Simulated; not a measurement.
# HF: geometry and frequencies at several levels

The task, for HF: geometry and frequencies at several levels.

Computed with an electronic-structure code (the levels named in each step, unless a step's input says otherwise).

## (1) The structure to begin with

Bond lengths: F1–H2 0.918 Å.

Structure file:

```xyz
2

F     0.0000    0.0000    0.0073
H     0.0000    0.0000    0.9251
```

## (2) Frequencies, PBE0-D4/def2-TZVPP

Contents of input.yaml:

```yaml
crystal:
  periodic: [false, false, false]
  atoms:
    - { symbol: F, position_ang: [0.0, 0.0, 0.00731029] }
    - { symbol: H, position_ang: [0.0, 0.0, 0.92514971] }
basis:
  gaussian: { orbitals: def2-TZVPP }
hamiltonian:
  xc: pbe0
  dispersion: d4
phonons: {}
```

Command:

```sh
dft run input.yaml --threads 1 --pin off --max-ram 2560MiB --backend cpu --events-out ev --progress --plain --runs-dir out
```

Further steps of the session: Relaxation, PBE-D4/def2-TZVPP; Frequencies, PBE-D4/def2-TZVPP; Relaxation, r2SCAN-D4/def2-TZVPP; Frequencies, r2SCAN-D4/def2-TZVPP; Relaxation, B3LYP-D4/def2-TZVPP; Frequencies, B3LYP-D4/def2-TZVPP; Relaxation, B2PLYP/def2-TZVPP; Frequencies, B2PLYP/def2-TZVPP.

**Question.** What will these runs give? Wanted: F1–H2 at B2PLYP/def2-TZVPP; frequencies at B2PLYP/def2-TZVPP.

As calculated:

| quantity | value |
| --- | --- |
| F1–H2 at B2PLYP/def2-TZVPP | 0.920 Å |
| frequencies at B2PLYP/def2-TZVPP | 4120 cm⁻¹ |

In words: The F–H distance spreads over 0.010 Å, from B2PLYP/def2-TZVPP (shortest) to PBE-D4/def2-TZVPP. The geometry at B2PLYP/def2-TZVPP gives a rotational constant B of 20.832 cm⁻¹ for the commonest isotopes; measured is 20.9555 cm⁻¹ (a printed reference work, textbook), a miss of -0.6 %. The misses by level: PBE-D4/def2-TZVPP -2.8 % (1.9 s); r2SCAN-D4/def2-TZVPP -0.9 % (3.1 s); B3LYP-D4/def2-TZVPP -1.1 % (1.9 s); B2PLYP/def2-TZVPP -0.6 % (4.3 s). Measured dipole moment of FH: 1.819 D (quoted in “Entrance Channel X-HF (X=Cl, Br, and I) Complexes studied by High-Resolution Infrared Laser Spectroscopy in Helium Nanodroplets”, 2006, arxiv:physics/0608168). This calculation gives 1.85 D (+1.7 %). 3 values of this kind are on record (1.819 to 1.827 D); this one was drawn at random among those near their median. That is B2PLYP/def2-TZVPP. No mode is imaginary, so the geometry is a minimum. A measured frequency of FH is 3959.19 cm⁻¹ (molecule matrix; quoted in “Entrance Channel X-HF (X=Cl, Br, and I) Complexes studied by High-Resolution Infrared Laser Spectroscopy in Helium Nanodroplets”, 2006, arxiv:physics/0608168); the calculated 4120 cm⁻¹ misses it by +4.1 %. 2 values of this kind are on record in papers (78.6 to 3959.19 cm⁻¹); this one was drawn at random among those near their median. The calculated value is harmonic.

**Sources of the measured values.**

A printed reference work, textbook reports, for the gas of FH: rotational constant 20.9555 cm⁻¹.

“Entrance Channel X-HF (X=Cl, Br, and I) Complexes studied by High-Resolution Infrared Laser Spectroscopy in Helium Nanodroplets”, 2006, arxiv:physics/0608168 quotes, for the gas of FH: dipole moment 1.819 D; vibrational band 3959.19 cm⁻¹.

Time and hardware: 9 timed runs behind this (inputs of 2 atoms) took 1.5 to 14 s of wall time each (median 3.7 s), on one thread of Arm Neoverse N1 or Intel Xeon 6975P-C (Granite Rapids). Among them: PBE0-D4/def2-TZVPP vibrational analysis, 1.5 s; PBE-D4/def2-TZVPP relaxation, 2 s; r2SCAN-D4/def2-TZVPP relaxation, 3.1 s; B3LYP-D4/def2-TZVPP vibrational analysis, 4 s; B2PLYP/def2-TZVPP relaxation, 4.4 s; B2PLYP/def2-TZVPP vibrational analysis, 14 s. This isn't a like-for-like benchmark. The hosts were shared, and the program was a development build.
